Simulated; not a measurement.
# ZnS (Wurtzite-2H): response properties

The task, for ZnS (Wurtzite-2H): relax to small forces and stress, get the zone-centre modes and compute the elastic constants.

Method: DFT LDA, scalar-relativistic, plane waves, PAW.

1 further run of the same task is left out (set aside as unsound or not needed).

**Measured values to compare with.**

A printed reference work, data compilation reports, for a bulk crystal of ZnS at 300 K: lattice constant c 6.2576 Å.

The runs below are set against these values where they give the same quantity.

### Step 1. The system as given

Symmetry: P6_3mc, No. 186, hexagonal system. Conventional cell: a = 3.738 Å, b = 3.738 Å, c = 6.143 Å, α = 90.00°, β = 90.00°, γ = 120.00°. Zn (site symmetry 3m) is surrounded by 4 S at 2.29 to 2.30 Å. S (site symmetry 3m) has 4 Zn at 2.29 to 2.30 Å as nearest neighbours.

Coordinates:

```
Zn S
1.0
     3.73824    0.00000    0.00000
    -1.86912    3.23741    0.00000
     0.00000    0.00000    6.14298
Zn S
2 2
Direct
  0.33333 0.66667 0.00559
  0.66667 0.33333 0.50559
  0.33333 0.66667 0.37941
  0.66667 0.33333 0.87941
```

This cell was relaxed beforehand with the same method: volume 18.59 Å³/atom, gap on the mesh 2.19 eV.

### Step 2. A stricter relaxation

The response runs start from a cell at rest, found with their own mesh and filling of the bands.

The input, input.yaml:

```yaml
crystal:
  lattice:
    - [3.7382399595, 0.0, 0.0]
    - [-1.8691199798, 3.2374107704, 0.0]
    - [0.0, 0.0, 6.1429774403]
  atoms:
    - { symbol: Zn, position: [0.3333333333, 0.6666666667, 0.0055909363] }
    - { symbol: Zn, position: [0.6666666667, 0.3333333333, 0.5055909363] }
    - { symbol: S, position: [0.3333333333, 0.6666666667, 0.3794090637] }
    - { symbol: S, position: [0.6666666667, 0.3333333333, 0.8794090637] }
basis:
  ecutwfc: 420
kpoints:
  mp_grid: { grid: [9, 9, 6] }
hamiltonian:
  xc: lda
scf:
  occupations: { method: fixed }
output:
  forces: true
  stress: true
  eigenvalues: true
relax:
  adjacent_minimum: "off"
  f_tol: 0.001
  max_steps: 60
  cell: { stress_tol: 0.01 }
```

On the command line:

```bash
$ dft run input.yaml --threads 2 --pin off --max-ram 5120MiB --backend cpu --events-out ev --progress --plain --runs-dir out
```

Standard output (excerpt; [...] marks lines left out):

```text
Warning: RAYON_NUM_THREADS=2 ignored (pool sized by the plan → 2); use --threads N
[...]
Pseudopotentials: kind: paw
Pseudopotential: Zn, paw, valence charge 12, recommended cutoff 420 eV (normal), Zn.paw
Pseudopotential: S, paw, valence charge 6, recommended cutoff 420 eV (normal), S.paw
Functional definition: SPW92
[...]
Crystal: 4 atoms, lattice volume = 74.344 Å³
Basis set: ecut = 420 eV, 1449 PW (Γ)
Bands: 22, of which v1, the nominal top of the filled ones, is band 18 counted from 1 (17 counted from 0)
Symmetry: 12 space group operations
Space group: P63mc (ITA 186), of the structure as read, at distance tolerance 4.2e-5 Å
k-points: 48 of 486 (time reversal used)
[...]
SCF iter   1: F=—  HF=-8234.876696 eV  |F-HF|=—  |Δ(HF+E_count)|=         —  Δρ=7.05e-3  dr2=3.15e-2  ethr=1.77e-3  ⟨swp⟩=5.0  Hψ=4637  notcnv=0  defer=93
[...]
relax step   1: F+E_penalty+E_count = -8234.86588580 eV  Δ(F+E_penalty+E_count) = +0.000e0 eV  max|allowed force component| = 1.450e-4 eV/Å  Δτ_max = 0.0000 Å  P = -0.002 GPa  Ω = 74.344 Å³  (7 SCF iters, dr2 threshold 1.00e-7 eV, accepted)
[...]
relax step   2: F+E_penalty+E_count = -8234.86588580 eV  Δ(F+E_penalty+E_count) = -3.398e-9 eV  max|allowed force component| = 1.495e-4 eV/Å  Δτ_max = 0.0000 Å  P = -0.002 GPa  Ω = 74.344 Å³  stress off target by 2.45e-3 GPa  SCF on the basis re-selected at this cell (its energy is not [...]
SCF converged after 7 iterations
Free energy (F): -8234.865886 eV
[...]
E sigma→0 (E₀):  -8234.865886 eV
Fermi energy:    6.331521 eV
[...]
--- Forces (eV/Å), atoms counted from 1 ---
  atom   1  Zn     0.00000000    -0.00000000    -0.00014955
  atom   2  Zn    -0.00000000     0.00000000    -0.00014955
  atom   3  S     -0.00000000    -0.00000000     0.00014954
  atom   4  S      0.00000000     0.00000000     0.00014954
[...]
--- Stress (GPa, compression-positive) ---
       -0.002455       0.000000       0.000000
        0.000000      -0.002455       0.000000
        0.000000       0.000000      -0.001149
  P = ⅓ Tr σ = -0.0020 GPa (-0.020 kbar)
--- Band table (eV; the first three rows and the last of 48) ---
  k-point 0: bands = ["-7.2621", "-6.1952", "-0.4234", "-0.4033", "-0.4033", "-0.3137", "-0.3137", "0.0825", "0.0825", "0.1721", "0.1721", "0.3154", "0.5332", "5.3425", "5.3425", "6.2282", "6.3315", "6.3315", "8.5232", "9.3251", "12.4227", "12.4227"]
[...]
--- Relaxed structure (1 steps of the walk, 1 accepted, 1 SCFs on fresh bases) ---
  F+E_penalty+E_count = -8234.86588580 eV   max|allowed force component| = 1.495e-4 eV/Å   (the final SCF, on the basis selected at the relaxed cell)
  cell:  # Å, volume = 74.3437 Å³
    - [3.7382399595178337, 2.8867485872678207e-11, 0.0]
    - [-1.8691199797839169, 3.2374107703701216, 0.0]
    - [0.0, 0.0, 6.1429774403]
  atoms:
    - { symbol: Zn, position: [0.3333333333333333, 0.6666666666666666, 0.0055909363] }
    - { symbol: Zn, position: [0.6666666666666666, 0.3333333333333333, 0.5055909363] }
    - { symbol: S, position: [0.3333333333333333, 0.6666666666666666, 0.37940906370000005] }
    - { symbol: S, position: [0.6666666666666666, 0.3333333333333333, 0.8794090637] }
```

Run time: 13 s. Hardware: 2 threads of Intel Xeon Platinum 8175M at 2.50GHz (Skylake/Cascade Lake), shared host; peak memory 0.41 GiB.

Relaxation path:

```
step  E - E(step 1) (eV/cell)  largest force component (eV/Å)  pressure (GPa)  volume (Å³)
   1                   0.0000                          0.0001            0.00        74.34
   2                   0.0000                          0.0001            0.00        74.34
```

Step 1 is the start. Step 2 repeats the geometry before it on a plane-wave basis chosen anew for that cell, so its energy need not be comparable with the rows above.

|  | before | after | change |
| --- | --- | --- | --- |
| a (Å) | 3.738 | 3.738 | 0.0 % |
| b (Å) | 3.738 | 3.738 | 0.0 % |
| c (Å) | 6.143 | 6.143 | 0.0 % |
| volume (Å³/atom) | 18.59 | 18.59 | 0.0 % |
| shortest distance (Å) | 2.293 | 2.293 | 0.0 % |
| space group (0.01 Å) | P6_3mc | P6_3mc | same |

Forces and stress were held to the start's 12 operations: a distortion of lower symmetry was not tested.

### Step 3. Phonons at the zone centre

input.yaml, as its differences from that of step 2:

```diff
@@ -19,9 +19,7 @@
 output:
-  forces: true
-  stress: true
   eigenvalues: true
-relax:
-  adjacent_minimum: "off"
-  f_tol: 0.001
-  max_steps: 60
-  cell: { stress_tol: 0.01 }
+phonons:
+  method: dfpt
+  dielectric: true
+  rigid_motions: translations
+  eigenvectors: true
```

On the command line:

```bash
$ dft run input.yaml --threads 2 --pin off --max-ram 5120MiB --backend cpu --events-out ev --progress --plain --runs-dir out
```

Standard output:

```text
Warning: RAYON_NUM_THREADS=2 ignored (pool sized by the plan → 2); use --threads N
Engine: dft, x86_64-unknown-linux-gnu
[... 4 set-up lines as earlier in the session ...]
  exchange = slater_x
  correlation = pw_c
Crystal: 4 atoms, lattice volume = 74.344 Å³
Basis set: ecut = 420 eV, 1449 PW (Γ), exchange–correlation on 50×50×96 points (8 copies of the dense FFT grid, shifted against one another)
Bands: 22, of which v1, the nominal top of the filled ones, is band 18 counted from 1 (17 counted from 0)
[... 1 set-up line as earlier in the session ...]
k-points: 140 of 486 (irreducible under 2 space group operations, time reversal used)
Non-local potential: Zn, projectors of the file, l = 0: 2, l = 1: 2, l = 2: 3, l = 3: 1
Non-local potential: S, projectors of the file, l = 0: 2, l = 1: 2, l = 2: 2
PAW form: soft (Blöchl's): semilocal exchange-correlation on the pseudo side does not see the compensation charge
PAW frozen core: Zn, regenerated for the run's functional, and the local potential with it (the file was generated under x = pbe(κ = 0.804, μ = 0.2195149727645171), c = pbe(β = 0.06672455060314922))
PAW frozen core: S, regenerated for the run's functional, and the local potential with it (the file was generated under x = pbe(κ = 0.804, μ = 0.2195149727645171), c = pbe(β = 0.06672455060314922))
PAW one-centre angular grid: Zn, 590 points (default); XC on 64 Gauss nodes
PAW one-centre angular grid: S, 110 points (default); XC on 64 Gauss nodes
Initial density: superposition of atomic densities (neutral atoms: chi_scale 0, normalization atom), corrected by the library's trained network
Initial wavefunctions: pseudopotential atomic-orbital guess
Functional: x = slater, c = lda
SCF iter   1: F=—  HF=-8234.876674 eV  |F-HF|=—  |Δ(HF+E_count)|=         —  Δρ=7.05e-3  dr2=3.15e-2  ethr=1.77e-3  ⟨swp⟩=5.0  Hψ=13458  notcnv=0  defer=277
preconditioner: auto → Resta (q_TF=auto, 2.418 Å⁻¹)  ε∞=6.7  [insulator: Δε(μ)=2.131 eV  Ē_g=10.821 eV  n_scr=22 (ndim 8)  ℏωp=25.8 eV  f_vac=0.028  ε∞_Penn≈6.7]
SCF iter   2: F=—  HF=-8234.868601 eV  |F-HF|=—  |Δ(HF+E_count)|=   8.07e-3  Δρ=3.21e-3  dr2=8.34e-3  ethr=8.76e-5  ⟨swp⟩=3.0  Hψ=6765  notcnv=0  defer=278
SCF iter   3: F=—  HF=-8234.866929 eV  |F-HF|=—  |Δ(HF+E_count)|=   1.67e-3  Δρ=2.29e-3  dr2=1.95e-3  ethr=2.32e-5  ⟨swp⟩=2.0  Hψ=5602  notcnv=0  defer=278
SCF iter   4: F=—  HF=-8234.865890 eV  |F-HF|=—  |Δ(HF+E_count)|=   1.04e-3  Δρ=4.41e-4  dr2=1.04e-4  ethr=5.40e-6  ⟨swp⟩=2.0  Hψ=5602  notcnv=0  defer=278
SCF iter   5: F=—  HF=-8234.865886 eV  |F-HF|=—  |Δ(HF+E_count)|=   3.37e-6  Δρ=8.12e-5  dr2=8.11e-6  ethr=2.89e-7  ⟨swp⟩=2.3  Hψ=5514  notcnv=0
SCF iter   6: F=—  HF=-8234.865888 eV  |F-HF|=—  |Δ(HF+E_count)|=   1.56e-6  Δρ=3.90e-5  dr2=9.86e-7  ethr=2.25e-8  ⟨swp⟩=2.1  Hψ=5549  notcnv=0
SCF iter   7: F=—  HF=-8234.865888 eV  |F-HF|=—  |Δ(HF+E_count)|=   3.39e-9  Δρ=4.99e-6  dr2=2.52e-8  ethr=2.74e-9  ⟨swp⟩=3.0  Hψ=5688  notcnv=0
SCF iter   8: F=—  HF=-8234.865888 eV  |F-HF|=—  |Δ(HF+E_count)|=   5.77e-9  Δρ=7.02e-7  dr2=5.74e-10  ethr=6.99e-11  ⟨swp⟩=2.6  Hψ=5165  notcnv=0
SCF iter   9: F=-8234.865888 eV  HF=-8234.865888 eV  |F-HF|=5.46e-12  |Δ(HF+E_count)|=  1.55e-10  Δρ=1.57e-7  dr2=2.03e-11  ethr=1.00e-12  ⟨swp⟩=7.0  Hψ=18640  notcnv=0
SCF 1 converged in 9 iterations: F = -8234.865888 eV  dr2 = 2.03e-11
NSCF: frozen V_eff on 4 k-points
DFPT response loops at Γ: preconditioner auto → Resta (q_TF=auto, 2.418 Å⁻¹)  ε∞=5.2 (no band partly filled); β = 1.00, the filter's whole step (`scf.mixing.beta` (0.50) is not read by the response loops at its default; to damp them type it under 1.00, their step now; it binds the ground state too); Broyden in place of MSR1
── the response to a field inside a basis, on 10×10×6 k-points: an SCF that follows is theirs, and a resumed run solves both again ──
Bands: 19, of which v1, the nominal top of the filled ones, is band 18 counted from 1 (17 counted from 0)
k-points: 90 of 600 (irreducible under 4 space group operations, time reversal used)
Initial density: handed on by an earlier stage of this run
Initial wavefunctions: pseudopotential atomic-orbital guess (no wavefunctions were taken with the density)
Eigensolver: Dense (90 Hₖ)
SCF iter   1: F=—  HF=-8234.862546 eV  |F-HF|=—  |Δ(HF+E_count)|=         —  Δρ=1.61e-4  dr2=5.38e-6  ethr=1.00e-1
preconditioner: auto → Resta (q_TF=auto, 2.418 Å⁻¹)  ε∞=8.1  [insulator: Δε(μ)=2.560 eV  Ē_g=9.727 eV  n_scr=22 (ndim 8)  ℏωp=25.8 eV  f_vac=0.026  ε∞_Penn≈8.1]
SCF iter   2: F=—  HF=-8234.862547 eV  |F-HF|=—  |Δ(HF+E_count)|=   5.30e-7  Δρ=1.45e-4  dr2=6.93e-6  ethr=1.50e-8
SCF iter   3: F=—  HF=-8234.862547 eV  |F-HF|=—  |Δ(HF+E_count)|=   6.94e-8  Δρ=3.43e-5  dr2=2.82e-7  ethr=1.50e-8
SCF iter   4: F=-8234.862546 eV  HF=-8234.862546 eV  |F-HF|=3.98e-8  |Δ(HF+E_count)|=   1.15e-6  Δρ=5.61e-6  dr2=6.70e-9  ethr=7.84e-10
SCF 1 converged in 4 iterations: F = -8234.862546 eV  dr2 = 6.70e-9
DFPT response loops at Γ: preconditioner auto → Resta (q_TF=auto, 2.418 Å⁻¹)  ε∞=4.8 (no band partly filled); β = 1.00, the filter's whole step (`scf.mixing.beta` (0.50) is not read by the response loops at its default; to damp them type it under 1.00, their step now; it binds the ground state too); Broyden in place of MSR1
WARN: field response: ε∞ stands inside a basis, on 10×10×6 points; the force constants stand on the 9×9×6 k-mesh, whose period is 12.94 times the interband length at k = (0.0000, 0.0000, 0.0000), direct gap 2.192 eV, under 14: take them and everything formed from them as unconverged, and compare with a denser kpoints.mp_grid
SCF converged after 9 iterations
Free energy (F): -8234.865888 eV
Harris-Foulkes:  -8234.865888 eV  (|F-HF|=5.46e-12)
Internal energy: -8234.865888 eV  (E = F + TS)
E sigma→0 (E₀):  -8234.865888 eV
Fermi energy:    6.331521 eV
--- Per-component energies (eV) ---
  E_band       = 17.513491
  E_kinetic    = 480.567062
  E_local      = -4019.445522  (includes V_loc(G=0)·N_el)
  E_nonlocal   = 1291.954568
  E_hartree    = 1677.435826
  E_xc         = -465.199880
  E_vxc        = -284.636357  (∫ρ·V_xc dr)
  E_paw        = -4649.488278  (= ΣΔE_a)
  E_vpaw       = -805.797014  (= ΣTr[D̂ρ^β])
  E_aug_tail   = -0.000739  (compensation charges beyond the density's cutoff)
  E_ewald      = -2554.109603
  E_core_change = 3.420678  (= ΣΔE_core)
  E_smearing   = -0.000000  (= −TS)
  E_closure    = 0.000000  (closes the sum)
  Σ components = -8234.865888   (vs F -8234.865888, Δ=0.00e0)
--- Band table (eV; the first three rows and the last of 140) ---
  k-point 0: bands = ["-7.2621", "-6.1952", "-0.4234", "-0.4033", "-0.4033", "-0.3137", "-0.3137", "0.0825", "0.0825", "0.1721", "0.1721", "0.3154", "0.5332", "5.3425", "5.3425", "6.2282", "6.3315", "6.3315", "8.5232", "9.3251", "12.4227", "12.4227"]
  k-point 1: bands = ["-7.2021", "-6.2817", "-0.4299", "-0.3995", "-0.3995", "-0.3220", "-0.3220", "-0.0593", "0.0902", "0.0902", "0.1680", "0.1680", "1.1588", "5.4029", "5.4029", "5.6034", "6.2582", "6.2582", "9.0577", "9.3964", "12.4645", "12.4645"]
  k-point 2: bands = ["-7.0316", "-6.5041", "-0.4384", "-0.3875", "-0.3875", "-0.3429", "-0.3429", "-0.3115", "0.1101", "0.1101", "0.1551", "0.1551", "2.1113", "4.4498", "5.5715", "5.5715", "6.0640", "6.0640", "9.5954", "9.7492", "12.4018", "12.6148"]
  k-point 139: bands = ["-6.1045", "-6.1045", "-0.3786", "-0.3786", "-0.2096", "-0.2096", "-0.1838", "-0.1838", "0.1347", "0.1347", "0.2595", "0.2595", "1.8396", "1.8396", "3.8384", "3.8384", "4.6256", "4.6256", "10.7099", "10.7099", "12.4592", "12.4592"]
--- Phonons (Γ-DFPT): 4 representative perturbations + reference, on 140 of 486 k-points (Σ response iterations 14) ---
  k mesh reduced under 2 symmetry operations, with k and −k counted as one. Each operation leaves every solved perturbation unchanged. A smaller set is not considered because the run solves the response to a homogeneous field
  ASR residual: 4.240e-5 → 0.000e0 eV/Å²; symmetrization residual: 4.007e-5 eV/Å²
  ASR residual per site (eV/Å²): 3.66e-5 3.66e-5 4.24e-5 4.24e-5
  Γ frequencies (cm⁻¹): 0.00 0.00 0.00 70.63 70.63 200.02 289.63 293.73 293.73 299.26 299.26 348.89
  ε∞ (high-frequency dielectric tensor):
        6.067479    -0.000000     0.000000
       -0.000000     6.067479     0.000000
        0.000000     0.000000     6.199990
  ε⁰ (static dielectric tensor: ions relaxed, cell fixed):
        8.474860    -0.000000    -0.000000
       -0.000000     8.474860     0.000000
       -0.000000     0.000000     8.973859
  ε⁰ − ε∞ (ionic part):
        2.407381    -0.000000    -0.000000
       -0.000000     2.407381     0.000000
       -0.000000     0.000000     2.773869
  softest optical mode at Γ: 70.63 cm⁻¹; the repairs (sum rule, projections) moved no ω² at Γ by more than (2.11 cm⁻¹)²
  Born effective charges Z* (e; rows j = field, columns β = displacement):
    site 0:
         1.83716    0.00000   -0.00000
        -0.00000    1.83716    0.00000
        -0.00000    0.00000    1.94457
    site 1:
         1.83716   -0.00000   -0.00000
        -0.00000    1.83716   -0.00000
         0.00000   -0.00000    1.94457
    site 2:
        -1.83716    0.00000    0.00000
         0.00000   -1.83716    0.00000
        -0.00000    0.00000   -1.94457
    site 3:
        -1.83716   -0.00000    0.00000
         0.00000   -1.83716   -0.00000
         0.00000   -0.00000   -1.94457
  Z* charge neutrality: 2.382e-3 e pre-enforcement
  solved inside a basis spanned on kpoints, on 10×10×6 k-points, its susceptibility summed on 16×16×8: ε∞ is read to err by 2.2e-2, Z* by 1.3e-2 e (field_mesh: kpoints solves on kpoints); Z* is corrected for what the basis lacks
  optical modes at Γ without the LO–TO term, one row a degenerate level:
      ω (cm⁻¹)  modes    IR ((D/Å)²/amu)
         70.63      2             0.0000
        200.02      1             0.0000
        289.63      1             8.1109
        293.73      2            14.4793
        299.26      2             0.0000
        348.89      1             0.0000
  optical modes at Γ + LO–TO along q̂ = [1.0000, 0.0000, 0.0000]:
      ω (cm⁻¹)  modes    IR ((D/Å)²/amu)
         70.63      2             0.0000
        200.02      1             0.0000
        289.63      1             8.1109
        293.73      1             7.2396
        299.26      2             0.0000
        347.14      1             7.2396
        348.89      1             0.0000
  optical modes at Γ + LO–TO along q̂ = [0.0000, 1.0000, 0.0000]:
      ω (cm⁻¹)  modes    IR ((D/Å)²/amu)
         70.63      2             0.0000
        200.02      1             0.0000
        289.63      1             8.1109
        293.73      1             7.2396
        299.26      2             0.0000
        347.14      1             7.2396
        348.89      1             0.0000
  optical modes at Γ + LO–TO along q̂ = [0.0000, 0.0000, 1.0000]:
      ω (cm⁻¹)  modes    IR ((D/Å)²/amu)
         70.63      2             0.0000
        200.02      1             0.0000
        293.73      2            14.4793
        299.26      2             0.0000
        348.45      1             8.1109
        348.89      1             0.0000
```

It took 3.7 min on 2 threads of Intel Xeon Platinum 8175M at 2.50GHz (Skylake/Cascade Lake), shared host; peak memory 1.4 GiB.

Optical levels at the zone centre, without the three acoustic modes and without the macroscopic field of LO modes (i: imaginary):

| cm⁻¹ | THz | modes | IR intensity ((D/Å)²/amu) |
| --- | --- | --- | --- |
| 71 | 2.12 | 2 | 0.00 |
| 200 | 6.00 | 1 | 0.00 |
| 290 | 8.68 | 1 | 8.11 |
| 294 | 8.81 | 2 | 14.48 |
| 299 | 8.97 | 2 | 0.00 |
| 349 | 10.46 | 1 | 0.00 |

Displacements in the lowest optical mode (71 cm⁻¹), eigenvector over the root of the mass, scaled so that the longest move is 1. It is one member of a degenerate level, so its direction within the level is arbitrary.

| atom | x | y | z |
| --- | --- | --- | --- |
| Zn1 | 0.00 | -1.00 | 0.00 |
| Zn2 | 0.00 | 1.00 | 0.00 |
| S3 | 0.00 | 0.85 | 0.00 |
| S4 | 0.00 | -0.85 | 0.00 |

Displacements in the highest mode (349 cm⁻¹), eigenvector over the root of the mass, scaled so that the longest move is 1.

| atom | x | y | z |
| --- | --- | --- | --- |
| Zn1 | 0.00 | 0.00 | 0.14 |
| Zn2 | 0.00 | 0.00 | -0.14 |
| S3 | 0.00 | 0.00 | -1.00 |
| S4 | 0.00 | 0.00 | 1.00 |

Diagonal Born charges in e, distinct sites:

| atom | Z*xx | Z*yy | Z*zz | mean |
| --- | --- | --- | --- | --- |
| Zn1 | 1.84 | 1.84 | 1.94 | 1.87 |
| S3 | -1.84 | -1.84 | -1.94 | -1.87 |

Each polar mode adds Δε = (4.92064×10⁷/V)·S/ν² along z (S its oscillator strength in e²/amu, ν in cm⁻¹, V = 74.34 Å³):

| ν (cm⁻¹) | S_zz | Δε |
| --- | --- | --- |
| 289.6 | 0.3516 | 2.77 |

The sum is 2.77; with ε∞,zz = 6.20 that makes 8.97, and the run's static tensor has 8.97.

For a wave vector along z the longitudinal modes lie at 348 cm⁻¹. The Lyddane–Sachs–Teller product Π(ν_LO/ν_TO)² = 1.45 matches ε0/ε∞ = 1.45.

[end of part 1 of 2]
